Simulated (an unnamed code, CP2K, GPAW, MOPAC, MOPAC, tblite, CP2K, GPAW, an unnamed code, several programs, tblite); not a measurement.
**What cheap methods get right for BaS**

Aim: run BaS through methods of unlike cost and see what each gets.

Method: no spin polarisation, static lattice; gaps from single points on the cell relaxed beforehand with r²SCAN, in MOPAC, tblite, CP2K, GPAW, the unnamed code (versions at each run).

**The experiment to reproduce.**

Barium sulfide (BaS), rock-salt phase: experimental values

The values concern crystalline BaS in the rock-salt structure (Fm-3m), the stable form at ambient pressure. All except the X-ray emission energy are compiled in reference works and serve as general benchmarks, not as fine tests.

The cubic cell edge is 6.3875 Å at 294.15 K [5]; other compiled values are 6.384 Å [3] and 6.39 Å [4]. Thermal expansion makes the room-temperature edge larger than that of a static lattice at zero kelvin, by roughly 0.01–0.02 Å, and zero-point motion adds a smaller expansion. The compiled density is 4.25 g/cm³ [14], slightly below the value of about 4.3 g/cm³ that the cell edge implies.

The standard enthalpy of formation from the elements is −460.2 kJ/mol at 298 K [7], also compiled as −460 kJ/mol [8] and −460.0 kJ/mol [9]. The standard entropy is 78.2 ± 1.3 J/(K mol) at 298 K [1], with the same central value in a second work [2]. The molar heat capacity Cp is 49.4 J/(K mol) at 298.15 K [12].

At 2 K, the indirect gap from the valence band at Γ to the conduction band at X is 3.806 eV, and the direct gaps are 3.941 eV at X and 5.229 eV at Γ [3]. These are optical energies, probably of excitonic structures, so the corresponding quasiparticle gaps should be somewhat larger. A band gap of 3.78 eV is also compiled [11]. The excitonic absorption edge, read at the point of maximum slope, lies at approximately 4 eV [10]. Exciton binding places such an edge below the corresponding quasiparticle gap, and zero-point motion is expected to lower it further relative to a static-lattice calculation.

For the infrared-active mode, one work gives TO and LO wavenumbers of 158 and 230 cm⁻¹ [6], another 150 and 246 cm⁻¹ from infrared reflection [3]. The LO–TO splitting is thus 72 or 96 cm⁻¹. The static dielectric constant from infrared reflection is 11.3 [3].

In soft X-ray emission at the S L2,3 edge, a feature at about 147.1 ± 0.1 eV is assigned to emission involving bands derived from Ba 5p, after alignment of the measured and calculated energy scales [15]. The sample was commercial 99.7% powder, pressed on carbon tape and handled without air exposure. This is an absolute emission energy, not a depth below the valence band maximum.

Three values call for caution. A doublet splitting of 0.17 eV at the absorption edge is ascribed to the Γ exciton [10], but the edge lies near the direct gap at X, far below that at Γ, so the label is doubtful. An old cohesive energy of 226 kcal/mol, relative to neutral atoms [16], exceeds the roughly 220 kcal/mol implied by the formation enthalpy and usual atomization data. The dielectric constant of 19.27 at 1 MHz [13] is an old value, well above the later 11.3, and is unsuitable as a benchmark.

Sources

[1] a printed reference work, on thermochemical data of barium and beryllium compounds
[2] a printed reference work, on standard thermodynamic properties of inorganic substances
[3] a printed reference work, on optical properties of alkaline earth chalcogenide phosphors
[4] a printed reference work, on common cubic crystal structures and lattice constants
[5] a printed reference work, on lattice parameters of rock-salt type crystals
[6] a printed reference work, on refractive indices and optical phonon modes of crystals
[7] a printed reference work, on standard thermochemical data of inorganic substances
[8] a printed reference work, on thermodynamic functions of common elements and compounds
[9] a printed reference work, on standard thermodynamic data of inorganic compounds
[10] a printed reference work, on vacuum ultraviolet spectra of alkaline-earth sulphides
[11] a printed reference work, on electroluminescence in alkaline earth sulphide phosphors
[12] a printed reference work, on standard thermochemical properties of inorganic substances
[13] a printed reference work, on properties of refractory silicides, sulfides and tellurides
[14] a printed reference work, on physical properties of inorganic compounds
[15] "Satellite-Dominated Sulfur L2,3 X-ray Emission of Alkaline Earth Metal Sulfides" (2023, doi:10.1021/acsomega.2c07228)
[16] a printed reference work, on cohesive energies of ionic crystals

Compared below:

From a printed reference work, monograph, original work of 1988, for a bulk crystal of BaS at 2 K: band gap 3.806 eV (indirect).

The runs below are set against these values where they give the same quantity.

## (1) The system as given

Symmetry: Fm-3m, No. 225, cubic system. The conventional cell has a = 6.424 Å, b = 6.424 Å, c = 6.424 Å, α = 90.00°, β = 90.00°, γ = 90.00°. Around Ba (site symmetry m-3m) lie 6 S at 3.21 Å. S (site symmetry m-3m) is surrounded by 6 Ba at 3.21 Å.

As a file:

```
Ba S
1.0
     0.00000    3.21180    3.21180
     3.21180    0.00000    3.21180
     3.21180    3.21180    0.00000
Ba S
1 1
Direct
  0.00000 0.00000 0.00000
  0.50000 0.50000 0.50000
```

The structure type (rocksalt) is imposed and need not be the compound's stable one.

## (2) PM6 (semi-empirical, MOPAC 23.2.5)

The gap of PM6 and PM7 is a difference of Hartree-Fock-like orbital energies, with no screening; it often comes out too large, and it hangs on the parameters.

The input, run.mop:

```
PM6 1SCF GRADIENTS AUX(PRECISION=6) THREADS=1
crystal as a cluster of 2x2x2 conventional cells

Ba 6.423592 1 0.000000 1 0.000000 1
S 9.635388 1 3.211796 1 3.211796 1
Ba 9.635388 1 3.211796 1 0.000000 1
S 12.847183 1 6.423592 1 3.211796 1
Ba 9.635388 1 0.000000 1 3.211796 1
S 12.847183 1 3.211796 1 6.423592 1
Ba 0.000000 1 0.000000 1 0.000000 1
S 3.211796 1 3.211796 1 3.211796 1
Ba 3.211796 1 3.211796 1 0.000000 1
S 6.423592 1 6.423592 1 3.211796 1
Ba 6.423592 1 6.423592 1 0.000000 1
S 9.635388 1 9.635388 1 3.211796 1
Ba 9.635388 1 9.635388 1 0.000000 1
S 12.847183 1 12.847183 1 3.211796 1
Ba 3.211796 1 0.000000 1 3.211796 1
S 6.423592 1 3.211796 1 6.423592 1
Ba 6.423592 1 3.211796 1 3.211796 1
S 9.635388 1 6.423592 1 6.423592 1
Ba 9.635388 1 6.423592 1 3.211796 1
S 12.847183 1 9.635388 1 6.423592 1
Ba 6.423592 1 0.000000 1 6.423592 1
S 9.635388 1 3.211796 1 9.635388 1
Ba 9.635388 1 3.211796 1 6.423592 1
S 12.847183 1 6.423592 1 9.635388 1
Ba 9.635388 1 0.000000 1 9.635388 1
S 12.847183 1 3.211796 1 12.847183 1
Ba 0.000000 1 6.423592 1 0.000000 1
S 3.211796 1 9.635388 1 3.211796 1
Ba 3.211796 1 9.635388 1 0.000000 1
S 6.423592 1 12.847183 1 3.211796 1
Ba 0.000000 1 3.211796 1 3.211796 1
S 3.211796 1 6.423592 1 6.423592 1
Ba 3.211796 1 6.423592 1 3.211796 1
S 6.423592 1 9.635388 1 6.423592 1
Ba 6.423592 1 9.635388 1 3.211796 1
S 9.635388 1 12.847183 1 6.423592 1
Ba 0.000000 1 0.000000 1 6.423592 1
S 3.211796 1 3.211796 1 9.635388 1
Ba 3.211796 1 3.211796 1 6.423592 1
S 6.423592 1 6.423592 1 9.635388 1
Ba 6.423592 1 6.423592 1 6.423592 1
S 9.635388 1 9.635388 1 9.635388 1
Ba 9.635388 1 9.635388 1 6.423592 1
S 12.847183 1 12.847183 1 9.635388 1
Ba 3.211796 1 0.000000 1 9.635388 1
S 6.423592 1 3.211796 1 12.847183 1
Ba 6.423592 1 3.211796 1 9.635388 1
S 9.635388 1 6.423592 1 12.847183 1
Ba 9.635388 1 6.423592 1 9.635388 1
S 12.847183 1 9.635388 1 12.847183 1
Ba 0.000000 1 9.635388 1 3.211796 1
S 3.211796 1 12.847183 1 6.423592 1
Ba 0.000000 1 6.423592 1 6.423592 1
S 3.211796 1 9.635388 1 9.635388 1
Ba 3.211796 1 9.635388 1 6.423592 1
S 6.423592 1 12.847183 1 9.635388 1
Ba 0.000000 1 3.211796 1 9.635388 1
S 3.211796 1 6.423592 1 12.847183 1
Ba 3.211796 1 6.423592 1 9.635388 1
S 6.423592 1 9.635388 1 12.847183 1
Ba 6.423592 1 9.635388 1 9.635388 1
S 9.635388 1 12.847183 1 12.847183 1
Ba 0.000000 1 9.635388 1 9.635388 1
S 3.211796 1 12.847183 1 12.847183 1
Tv 12.847183 1 0.000000 1 0.000000 1
Tv 0.000000 1 12.847183 1 0.000000 1
Tv 0.000000 1 0.000000 1 12.847183 1
```

Run with:

```console
> mopac run.mop
```

Log, shortened:

```text
[...]
           Empirical Formula: Ba32 S32  =    64 atoms
[...]
     SCF FIELD WAS ACHIEVED
[...]
                                                       MOPAC v23.2.5 Linux
          FINAL HEAT OF FORMATION =      -4129.95988 KCAL/MOL =  -17279.75212 KJ/MOL
          H.o.F. per unit cell    =       -129.06125 KCAL, for 32 unit cells, unit cell = Ba1 S1
          GRADIENT NORM           =         34.56884          =       4.32110 PER ATOM
          IONIZATION POTENTIAL    =         12.697139 EV
          HOMO LUMO ENERGIES (EV) =        -12.697 -9.809
          NO. OF FILLED LEVELS    =        128
          MOLECULAR WEIGHT        =       5420.4800         POINT GROUP:  C3v
          VOLUME OF UNIT CELL     =       2120.429 CUBIC ANGSTROMS
          DENSITY                 =          4.245 GRAMS/CC
                              A   =         12.847 ANGSTROMS
                              B   =         12.847 ANGSTROMS
                              C   =         12.847 ANGSTROMS
[...]
                             CARTESIAN COORDINATES
   1   Ba        6.423592000     0.000000000     0.000000000
   2    S        9.635388000     3.211796000     3.211796000
   3   Ba        9.635388000     3.211796000     0.000000000
   4    S       12.847183000     6.423592000     3.211796000
   5   Ba        9.635388000     0.000000000     3.211796000
   6    S       12.847183000     3.211796000     6.423592000
   7   Ba        0.000000000     0.000000000     0.000000000
   8    S        3.211796000     3.211796000     3.211796000
   9   Ba        3.211796000     3.211796000     0.000000000
  10    S        6.423592000     6.423592000     3.211796000
  11   Ba        6.423592000     6.423592000     0.000000000
  12    S        9.635388000     9.635388000     3.211796000
  13   Ba        9.635388000     9.635388000     0.000000000
[...]
 * JOB ENDED NORMALLY *
[...]
```

Gap 2.89 eV. The 64 atoms of the cluster fold only a few k-points onto the zone centre, so gap and energy may not be converged in the cluster's size. The state is unphysical (charges of Ba -0.40, S +0.40), so these numbers say nothing of the crystal.

## (3) PM7 (semi-empirical, MOPAC 23.2.5)

The input, run.mop:

```
PM7 1SCF GRADIENTS AUX(PRECISION=6) THREADS=1
crystal as a cluster of 2x2x2 conventional cells

Ba 6.423592 1 0.000000 1 0.000000 1
S 9.635388 1 3.211796 1 3.211796 1
Ba 9.635388 1 3.211796 1 0.000000 1
S 12.847183 1 6.423592 1 3.211796 1
Ba 9.635388 1 0.000000 1 3.211796 1
S 12.847183 1 3.211796 1 6.423592 1
Ba 0.000000 1 0.000000 1 0.000000 1
S 3.211796 1 3.211796 1 3.211796 1
Ba 3.211796 1 3.211796 1 0.000000 1
S 6.423592 1 6.423592 1 3.211796 1
Ba 6.423592 1 6.423592 1 0.000000 1
S 9.635388 1 9.635388 1 3.211796 1
Ba 9.635388 1 9.635388 1 0.000000 1
S 12.847183 1 12.847183 1 3.211796 1
Ba 3.211796 1 0.000000 1 3.211796 1
S 6.423592 1 3.211796 1 6.423592 1
Ba 6.423592 1 3.211796 1 3.211796 1
S 9.635388 1 6.423592 1 6.423592 1
Ba 9.635388 1 6.423592 1 3.211796 1
S 12.847183 1 9.635388 1 6.423592 1
Ba 6.423592 1 0.000000 1 6.423592 1
S 9.635388 1 3.211796 1 9.635388 1
Ba 9.635388 1 3.211796 1 6.423592 1
S 12.847183 1 6.423592 1 9.635388 1
Ba 9.635388 1 0.000000 1 9.635388 1
S 12.847183 1 3.211796 1 12.847183 1
Ba 0.000000 1 6.423592 1 0.000000 1
S 3.211796 1 9.635388 1 3.211796 1
Ba 3.211796 1 9.635388 1 0.000000 1
S 6.423592 1 12.847183 1 3.211796 1
Ba 0.000000 1 3.211796 1 3.211796 1
S 3.211796 1 6.423592 1 6.423592 1
Ba 3.211796 1 6.423592 1 3.211796 1
S 6.423592 1 9.635388 1 6.423592 1
Ba 6.423592 1 9.635388 1 3.211796 1
S 9.635388 1 12.847183 1 6.423592 1
Ba 0.000000 1 0.000000 1 6.423592 1
S 3.211796 1 3.211796 1 9.635388 1
Ba 3.211796 1 3.211796 1 6.423592 1
S 6.423592 1 6.423592 1 9.635388 1
Ba 6.423592 1 6.423592 1 6.423592 1
S 9.635388 1 9.635388 1 9.635388 1
Ba 9.635388 1 9.635388 1 6.423592 1
S 12.847183 1 12.847183 1 9.635388 1
Ba 3.211796 1 0.000000 1 9.635388 1
S 6.423592 1 3.211796 1 12.847183 1
Ba 6.423592 1 3.211796 1 9.635388 1
S 9.635388 1 6.423592 1 12.847183 1
Ba 9.635388 1 6.423592 1 9.635388 1
S 12.847183 1 9.635388 1 12.847183 1
Ba 0.000000 1 9.635388 1 3.211796 1
S 3.211796 1 12.847183 1 6.423592 1
Ba 0.000000 1 6.423592 1 6.423592 1
S 3.211796 1 9.635388 1 9.635388 1
Ba 3.211796 1 9.635388 1 6.423592 1
S 6.423592 1 12.847183 1 9.635388 1
Ba 0.000000 1 3.211796 1 9.635388 1
S 3.211796 1 6.423592 1 12.847183 1
Ba 3.211796 1 6.423592 1 9.635388 1
S 6.423592 1 9.635388 1 12.847183 1
Ba 6.423592 1 9.635388 1 9.635388 1
S 9.635388 1 12.847183 1 12.847183 1
Ba 0.000000 1 9.635388 1 9.635388 1
S 3.211796 1 12.847183 1 12.847183 1
Tv 12.847183 1 0.000000 1 0.000000 1
Tv 0.000000 1 12.847183 1 0.000000 1
Tv 0.000000 1 0.000000 1 12.847183 1
```

Run with:

```console
> mopac run.mop
```

Log, shortened:

```text
[...]
           Empirical Formula: Ba32 S32  =    64 atoms
[...]
     SCF FIELD WAS ACHIEVED
[...]
                                                       MOPAC v23.2.5 Linux
          FINAL HEAT OF FORMATION =      -3749.93701 KCAL/MOL =  -15689.73643 KJ/MOL
          H.o.F. per unit cell    =       -117.18553 KCAL, for 32 unit cells, unit cell = Ba1 S1
          GRADIENT NORM           =        372.01170          =       46.50146 PER ATOM
          IONIZATION POTENTIAL    =          7.928580 EV
          HOMO LUMO ENERGIES (EV) =         -7.929 -7.180
          NO. OF FILLED LEVELS    =        128
          MOLECULAR WEIGHT        =       5420.4800         POINT GROUP:  C3v
          VOLUME OF UNIT CELL     =       2120.429 CUBIC ANGSTROMS
          DENSITY                 =          4.245 GRAMS/CC
                              A   =         12.847 ANGSTROMS
                              B   =         12.847 ANGSTROMS
                              C   =         12.847 ANGSTROMS
[...]
 * JOB ENDED NORMALLY *
[...]
```

Gap 0.75 eV. The 64 atoms of the cluster fold only a few k-points onto the zone centre, so gap and energy may not be converged in the cluster's size.

Further single points at scaled volumes (the reference cell, shape and fractional coordinates held; logs not shown):

| volume (Å³/atom) | energy (meV/atom, from the lowest) |
| --- | --- |
| 29.16 | 0.0 |
| 31.14 | 56.6 |
| 33.13 | 164.0 |
| 35.12 | 292.5 |
| 37.11 | 380.3 |

The lowest point lies at the end of the range, so no fit is made.

## (4) GFN2-xTB (tight binding, tblite 0.8.0)

The input, run.py:

```python
import json
from ase import Atoms
from ase.build import make_supercell
from ase.units import Bohr, GPa, Hartree
from tblite.interface import Calculator

atoms = Atoms(['Ba', 'S'],
              cell=[[0.0, 3.211796, 3.211796], [3.211796, -0.0, 3.211796], [3.211796, 3.211796, 0.0]],
              scaled_positions=[[-0.0, 0.0, 0.0], [0.5, 0.5, 0.5]],
              pbc=True)
cluster = make_supercell(atoms, [[-2, 2, 2], [2, -2, 2], [2, 2, -2]])
calc = Calculator('GFN2-xTB', cluster.numbers, cluster.positions / Bohr, lattice=cluster.cell[:] / Bohr, periodic=cluster.pbc)
calc.set('temperature', 0.02 / Hartree)
calc.set('max-iter', 150)
res = calc.singlepoint()
levels = res.get('orbital-energies') * Hartree
nv = round(res.get('orbital-occupations').sum() / 2)
cells = len(cluster) // len(atoms)
out = {'energy_per_cell': res.get('energy') * Hartree / cells, 'homo': levels[nv - 1], 'lumo': levels[nv],
       'stress': (-res.get('virial') * Hartree / cluster.get_volume() / GPa).tolist(), 'charges': res.get('charges')[:len(atoms)].tolist(), 'electrons': 2 * nv / cells}
json.dump(out, open('results.json', 'w'))
for key, value in out.items():
    print(key, value)
```

Run with:

```console
> python run.py
```

Log:

```text
------------------------------------------------------------
  cycle        total energy    energy error   density error
------------------------------------------------------------
      1     -106.0912875309  -1.0616781E+02   5.2342422E-01
      2     -120.7553874591  -1.4664100E+01   1.2367511E-01
      3     -121.0393011108  -2.8391365E-01   1.0355542E-01
      4     -121.2777711041  -2.3846999E-01   8.1054986E-02
      5     -121.4205402868  -1.4276918E-01   7.5984943E-02
      6     -121.8034046943  -3.8286441E-01   3.2539867E-02
      7     -121.8157384799  -1.2333786E-02   3.0038469E-02
      8     -121.8878389660  -7.2100486E-02   7.2376610E-03
      9     -121.8921496426  -4.3106766E-03   1.1627356E-03
     10     -121.8914943765   6.5526605E-04   3.0003053E-03
     11     -121.8917952753  -3.0089874E-04   2.3300003E-03
     12     -121.8922485022  -4.5322694E-04   3.1539281E-04
     13     -121.8922488007  -2.9851105E-07   3.0038459E-04
     14     -121.8922555319  -6.7311197E-06   9.2644067E-05
     15     -121.8922562404  -7.0856409E-07   1.1357660E-05
------------------------------------------------------------

energy_per_cell -103.65178868559948
homo -11.289924358890008
lumo -11.289924358890005
stress [[-1.6978579060746728, -1.1467855637778052e-13, -9.871847470419289e-15], [-1.1463515060486452e-13, -1.6978579060741685, -1.0780323187556094e-13], [-9.79555259130811e-15, -1.0771720100763774e-13, -1.6978579060745005]]
charges [0.6028218524418834, -0.6028211427428873]
electrons 8.0
```

No gap; pressure -1.7 GPa. The 64 atoms of the cluster fold only a few k-points onto the zone centre, so gap and energy may not be converged in the cluster's size.

Further single points at scaled volumes (the reference cell, shape and fractional coordinates held; logs not shown):

| volume (Å³/atom) | energy (meV/atom, from the lowest) |
| --- | --- |
| 29.16 | 0.0 |
| 31.14 | 10.1 |
| 33.13 | 28.0 |
| 35.12 | 51.1 |
| 37.11 | 77.5 |

The lowest point lies at the end of the range, so no fit is made.

## (5) PBE/DZVP (small basis, CP2K 2026.2)

A small atomic basis brings errors of its own in gap and pressure, and the grid adds noise to the pressure.

The input, run.inp:

```
&GLOBAL
 PROJECT run
 RUN_TYPE ENERGY_FORCE
 PRINT_LEVEL LOW
&END GLOBAL
&FORCE_EVAL
 METHOD QS
 STRESS_TENSOR ANALYTICAL
 &DFT
  BASIS_SET_FILE_NAME BASIS_MOLOPT
  POTENTIAL_FILE_NAME GTH_POTENTIALS
  &QS
   EXTRAPOLATION USE_GUESS
  &END QS
  &MGRID
   CUTOFF 350
   REL_CUTOFF 50
  &END MGRID
  &XC
   &XC_FUNCTIONAL PBE
   &END XC_FUNCTIONAL
  &END XC
  &KPOINTS
   SCHEME MONKHORST-PACK 5 5 5
   SYMMETRY F
   FULL_GRID F
  &END KPOINTS
  &SCF
   ADDED_MOS 8
   EPS_SCF 1e-6
   MAX_SCF 80
   &DIAGONALIZATION
   &END DIAGONALIZATION
   &MIXING
    METHOD BROYDEN_MIXING
    ALPHA 0.3
   &END MIXING
   &SMEAR
    METHOD FERMI_DIRAC
    ELECTRONIC_TEMPERATURE [K] 232
   &END SMEAR
   &PRINT
    &ITERATION_INFO
    &END ITERATION_INFO
   &END PRINT
  &END SCF
  &PRINT
   &BAND_STRUCTURE
    FILE_NAME bands.bs
    ADDED_MOS 6
    &KPOINT_SET
     UNITS B_VECTOR
     SPECIAL_POINT 0.00000000 0.00000000 0.00000000
     NPOINTS 0
    &END KPOINT_SET
    &KPOINT_SET
     UNITS B_VECTOR
     SPECIAL_POINT 0.50000000 0.00000000 0.50000000
     NPOINTS 0
    &END KPOINT_SET
    &KPOINT_SET
     UNITS B_VECTOR
     SPECIAL_POINT 0.62500000 0.25000000 0.62500000
     NPOINTS 0
    &END KPOINT_SET
    &KPOINT_SET
     UNITS B_VECTOR
     SPECIAL_POINT 0.37500000 0.37500000 0.75000000
     NPOINTS 0
    &END KPOINT_SET
    &KPOINT_SET
     UNITS B_VECTOR
     SPECIAL_POINT 0.50000000 0.50000000 0.50000000
     NPOINTS 0
    &END KPOINT_SET
    &KPOINT_SET
     UNITS B_VECTOR
     SPECIAL_POINT 0.50000000 0.25000000 0.75000000
     NPOINTS 0
    &END KPOINT_SET
    &KPOINT_SET
     UNITS B_VECTOR
     SPECIAL_POINT 0.00000000 0.50000000 0.50000000
     NPOINTS 0
    &END KPOINT_SET
    &KPOINT_SET
     UNITS B_VECTOR
     SPECIAL_POINT 0.25000000 0.00000000 0.00000000
     NPOINTS 0
    &END KPOINT_SET
    &KPOINT_SET
     UNITS B_VECTOR
     SPECIAL_POINT 0.00000000 0.25000000 0.00000000
     NPOINTS 0
    &END KPOINT_SET
    &KPOINT_SET
     UNITS B_VECTOR
     SPECIAL_POINT 0.00000000 0.00000000 0.25000000
     NPOINTS 0
    &END KPOINT_SET
    &KPOINT_SET
     UNITS B_VECTOR
     SPECIAL_POINT 0.25000000 0.25000000 0.00000000
     NPOINTS 0
    &END KPOINT_SET
    &KPOINT_SET
     UNITS B_VECTOR
     SPECIAL_POINT 0.25000000 0.00000000 0.25000000
     NPOINTS 0
    &END KPOINT_SET
    &KPOINT_SET
     UNITS B_VECTOR
     SPECIAL_POINT 0.00000000 0.25000000 0.25000000
     NPOINTS 0
    &END KPOINT_SET
    &KPOINT_SET
     UNITS B_VECTOR
     SPECIAL_POINT 0.25000000 0.25000000 0.25000000
     NPOINTS 0
    &END KPOINT_SET
   &END BAND_STRUCTURE
  &END PRINT
 &END DFT
 &SUBSYS
  &CELL
   A 4.54216528 0.00000000 0.00000000
   B 2.27108264 3.93363052 0.00000000
   C 2.27108264 1.31121017 3.70866242
  &END CELL
  &COORD
   SCALED
   Ba -0.00000000 0.00000000 0.00000000
   S 0.50000000 0.50000000 0.50000000
  &END COORD
  &KIND Ba
   BASIS_SET DZVP-MOLOPT-SR-GTH
   POTENTIAL GTH-PBE
  &END KIND
  &KIND S
   BASIS_SET DZVP-MOLOPT-SR-GTH
   POTENTIAL GTH-PBE
  &END KIND
 &END SUBSYS
 &PRINT
  &STRESS_TENSOR
  &END STRESS_TENSOR
  &FORCES
  &END FORCES
 &END PRINT
&END FORCE_EVAL
```

Run with:

```console
> cp2k.psmp -i run.inp
```

Log, shortened:

```text
[...]
 CP2K| version string:                                       CP2K version 2026.2
[...]
                             - Atoms:                                          2
[...]
                             - Spherical basis functions:                     27
[...]
 Number of electrons:                                                         16
[...]
  *** SCF run converged in    10 steps ***
[...]
  Overlap energy of the core charge distribution:               0.00000000000000
  Self energy of the core charge distribution:                -76.41932983504002
  Core Hamiltonian energy:                                     15.70476656316127
  Hartree energy:                                              30.92689236484522
  Exchange-correlation energy:                                 -6.04996861590264
  Electronic entropic energy:                                  -0.00000000000000
  Fermi energy:                                                 0.18489550517152
  Total energy:                                               -35.83763952293618
  Total energy (extrapolated to T->0):                        -35.83763952293618
[...]
 ENERGY| Total FORCE_EVAL ( QS ) energy [hartree]            -35.837634207228170
[...]
```

It took 6.5 s on 2 threads of Arm Neoverse V1, shared host; peak memory 0.25 GiB.

Gap 2.75 eV; pressure 1.1 GPa.

Further single points at scaled volumes (the reference cell, shape and fractional coordinates held; logs not shown):

```csv
volume (Å³/atom),"energy (meV/atom, from the lowest)"
29.16,114.9
31.14,33.2
33.13,0.0
35.12,2.1
37.11,30.0
```

A third-order Birch-Murnaghan fit gives V₀ = 33.96 Å³ an atom and B₀ = 42 GPa, with shape and fractional coordinates held.

(Continued in part 2 of 2.)
